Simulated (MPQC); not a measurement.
**C2H2O (ethenone) at PBE/6-31G(d) (Cartesian functions)**

What is the energy change on altering one bond length of C2H2O (ethenone) at PBE/6-31G* (Cartesian functions)? 

The calculation is run with MPQC 2.3.1.

3 further runs of the same task are left out: 2 that didn't finish, 1 set aside as unsound or not needed.

**Experimental background.**

Microwave spectroscopy of gaseous ketene gives, as compiled rm(ρ) parameters, C=C = 1.3140 ± 0.0062 Å, C=O = 1.1600 ± 0.0058 Å, C–H = 1.0740 ± 0.0019 Å and an H–C–H angle of 121.58 ± 0.29° [1]. The corresponding substitution (rs) values are C–H = 1.0825 ± 0.0015 Å and H–C–H = 122.56 ± 0.01° [1]. The two sets differ by 0.0085 Å and 0.98°, more than their quoted uncertainties, because the two conventions treat zero-point vibration differently. The compiled gas-phase dipole moment is 1.42 D [2], also given as 1.422 D [3].

In an argon matrix at 4 K, infrared spectra of the products of 2-cyclopentenone pyrolysis at 1300 K show the ν₂ band, the antisymmetric C=C=O stretch, at 2142 cm⁻¹, close to the band of carbon monoxide, and a weaker ketene band at 1380 cm⁻¹ [7]; the position of the latter suits the CH₂ scissoring mode. For CH₂C¹⁸O, formed in a co-deposited C₂H₂ + ¹⁸O₂ + H ice at 10 K, reflection–absorption infrared spectroscopy places ν₂ at 2106 cm⁻¹ [6]. The difference of 36 cm⁻¹ combines the isotopic redshift with the change of surroundings, so it is not a pure isotope shift. These are anharmonic fundamentals; a harmonic calculation should place ν₂ higher by a few tens of cm⁻¹.

The compiled enthalpy of combustion of the gas to CO₂ and liquid water is −1025.4 kJ/mol [4], with the same figure given for 298.15 K [5]. Combined with the standard formation enthalpies of the products, it implies a formation enthalpy of roughly −47 kJ/mol for gaseous ketene. The compiled formation enthalpies are more negative: −14.6 kcal/mol at 298.15 K [8], equivalent to the −61.1 kJ/mol given at 298 K [9], and −57.99 kJ/mol at 0 K [9]. These are old values, too negative by roughly 13 kJ/mol against modern evaluations, and are unsuitable as benchmarks.

Sources

[1] a printed reference work, on structures of free polyatomic molecules
[2] a printed reference work, on gas-phase electric dipole moments of small molecules
[3] a printed reference work, on electric dipole moments of small molecules
[4] a printed reference work, on combustion and vaporisation enthalpies of simple compounds
[5] a printed reference work, on standard thermochemical data of inorganic and organic substances
[6] "Formation of complex molecules in translucent clouds: Acetaldehyde, vinyl alcohol, ketene, and ethanol via nonenergetic processing of C2H2 ice" (2020, arXiv:2002.06971)
[7] "Thermal Decomposition of 2-Cyclopentenone" (2024, doi:10.1021/acs.jpca.4c05532)
[8] a printed reference work, on thermochemical properties of small carbon compounds
[9] a printed reference work, on gas-phase heats of formation of small molecules

This is context; the session makes no direct comparison.

### Step 1. The system as given

The species is C2H2O (5 atoms), meant as a singlet with charge 0. As SMILES, `C=C=O`. The shape is that of a PBE0-D4/def2-TZVP optimisation.

Bond lengths: C1–C2 1.307 Å, C2–O3 1.156 Å, C1–H4 1.080 Å, C1–H5 1.080 Å. Angles: C1–C2–O3 180.0°, C2–C1–H4 119.5°, C2–C1–H5 119.5°, H4–C1–H5 121.1°.

### Step 2. The energy at PBE/6-31G(d) (Cartesian functions)

job.in reads:

```
% C2H2O
molecule<Molecule>: (
  symmetry = c1
  unit = bohr
  { atoms geometry } = {
    C  [ -0.68370291   0.52723359  -0.51154886 ]
    C  [ 1.01157039  -0.81220429   0.68502572 ]
    O  [ 2.51144602  -1.99744051   1.74365030 ]
    H  [ -2.27541923  -0.41063749  -1.37779932 ]
    H  [ -0.46959694   2.55377588  -0.61756250 ]
  }
)
basis<GaussianBasisSet>: (
  name = "6-31G*"
  molecule = $:molecule
  basisdir = "."
  puream = no
)
mpqc: (
  checkpoint = no
  savestate = no
  restart = no
  do_energy = yes
  do_gradient = no
  optimize = no
  mole<CLKS>: (
    molecule = $:molecule
    basis = $:basis
    total_charge = 0
    memory = 1000000000
    print_evals = yes
    print_npa = yes
    maxiter = 100
    functional<StdDenFunctional>: ( name = "PBE" )
    integrator<RadialAngularIntegrator>: ( grid = xfine )
    guess_wavefunction<CLHF>: (
      molecule = $:molecule
      total_charge = 0
      memory = 1000000000
      value_accuracy = 1e-3
      basis<GaussianBasisSet>: (
        name = "STO-3G"
        molecule = $:molecule
      )
    )
  )
)
```

The basis set 6-31G* is read from a file made from the Basis Set Exchange's data (not shown).

Launch:

```bash
$ mpqc job.in > job.out
```

The log of the run:

```text
MPQC: Massively Parallel Quantum Chemistry
[...]
      CLSCF::init: total charge = 0
[...]
      nbasis = 17
[...]
      iter     1 energy = -149.3830028355 delta = 4.37195e-01
[...]
  Integrated electron density error = 0.000031804816
  iter     1 energy = -152.1923570613 delta = 1.29141e-01
  Integrated electron density error = 0.000013364270
  iter     2 energy = -152.3504224365 delta = 3.82927e-02
[...]
  Integrated electron density error = -0.000000398668
  iter     7 energy = -152.4206109177 delta = 6.89986e-04
  Integrated electron density error = 0.000000378362
  iter     8 energy = -152.4206274025 delta = 1.78802e-04
  Integrated electron density error = 0.000000378290
  iter     9 energy = -152.4206289707 delta = 5.92604e-05
  Integrated electron density error = 0.000000009425
  iter    10 energy = -152.4206301275 delta = 1.12696e-05
[...]
  LUMO is    12   A =  -0.063121
  total scf energy = -152.4206301275
Value of the MolecularEnergy: -152.4206301275
[...]
        symmetry = c1
[...]
```

Run time: 6.6 s. Hardware: 1 thread of Arm Neoverse N1, shared host.

### Step 3. The distorted shape at the same level

mol.in reads:

```
% emacs should use -*- KeyVal -*- mode
molecule<Molecule>: (
   symmetry = c1
   unit = bohr
   { atoms geometry } = {
      C  [ -0.85316599     0.66112635    -0.63116097 ]
      C  [ 1.01157039    -0.81220429     0.68502572 ]
      O  [ 2.51144602    -1.99744051     1.74365030 ]
      H  [ -2.44488231    -0.27674472    -1.49741142 ]
      H  [ -0.63906002     2.68766865    -0.73717460 ]
   }
)
basis<GaussianBasisSet>: (
   name = "6-31G*"
   molecule = $:molecule
   basisdir = "."
   puream = no
)
mpqc: (
   checkpoint = no
   savestate = no
   restart = no
   do_energy = yes
   do_gradient = no
   optimize = no
   mole<CLKS>: (
      molecule = $:molecule
      basis = $:basis
      total_charge = 0
      memory = 1000000000
      print_evals = yes
      print_npa = yes
      maxiter = 100
      functional<StdDenFunctional>: ( name = "PBE" )
      integrator<RadialAngularIntegrator>: ( grid = xfine )
      guess_wavefunction<CLHF>: (
         molecule = $:molecule
         total_charge = 0
         memory = 1000000000
         value_accuracy = 1e-3
         basis<GaussianBasisSet>: (
            name = "STO-3G"
            molecule = $:molecule
         )
      )
   )
)
```

The basis set 6-31G* is read from a file made from the Basis Set Exchange's data (not shown).

Launch:

```bash
$ mpqc -o mol.out mol.in
```

The log of the run:

```text
MPQC: Massively Parallel Quantum Chemistry
[...]
      CLSCF::init: total charge = 0
[...]
      nbasis = 17
[...]
      iter     1 energy = -149.3459946396 delta = 4.37036e-01
[...]
  Integrated electron density error = -0.000151707601
  iter     1 energy = -152.1788766240 delta = 1.28744e-01
  Integrated electron density error = 0.000002717411
  iter     2 energy = -152.3413118787 delta = 3.46714e-02
[...]
  Integrated electron density error = 0.000000369344
  iter     8 energy = -152.4094781135 delta = 1.93244e-04
  Integrated electron density error = -0.000000008157
  iter     9 energy = -152.4094796825 delta = 4.52949e-05
  Integrated electron density error = -0.000000008158
  iter    10 energy = -152.4094797173 delta = 9.32589e-06
  Integrated electron density error = -0.000000008128
  iter    11 energy = -152.4094797197 delta = 1.68869e-06
[...]
  LUMO is    12   A =  -0.071819
  total scf energy = -152.4094797197
Value of the MolecularEnergy: -152.4094797197
[...]
        symmetry = c1
[...]
```

It took 9.9 s on 1 thread of Arm Neoverse N1, shared host.

### Step 4. Results

At PBE/6-31G* (Cartesian functions):

| quantity | value |
| --- | --- |
| first shape: total energy | -152.42063 Eh |
| first shape: HOMO energy | -5.45 eV |
| first shape: LUMO energy | -1.72 eV |
| first shape: HOMO–LUMO gap | 3.73 eV |
| distorted shape: total energy | -152.40948 Eh |
| distorted shape: HOMO energy | -5.16 eV |
| distorted shape: LUMO energy | -1.95 eV |
| distorted shape: HOMO–LUMO gap | 3.21 eV |
| energy change with the C1–C2 bond stretched from 1.307 to 1.438 Å | 0.303 eV |

With the C1–C2 bond stretched from 1.307 to 1.438 Å the energy rises by 0.30 eV (29.3 kJ/mol). The first shape isn't relaxed at this level, so the change isn't measured from a minimum.
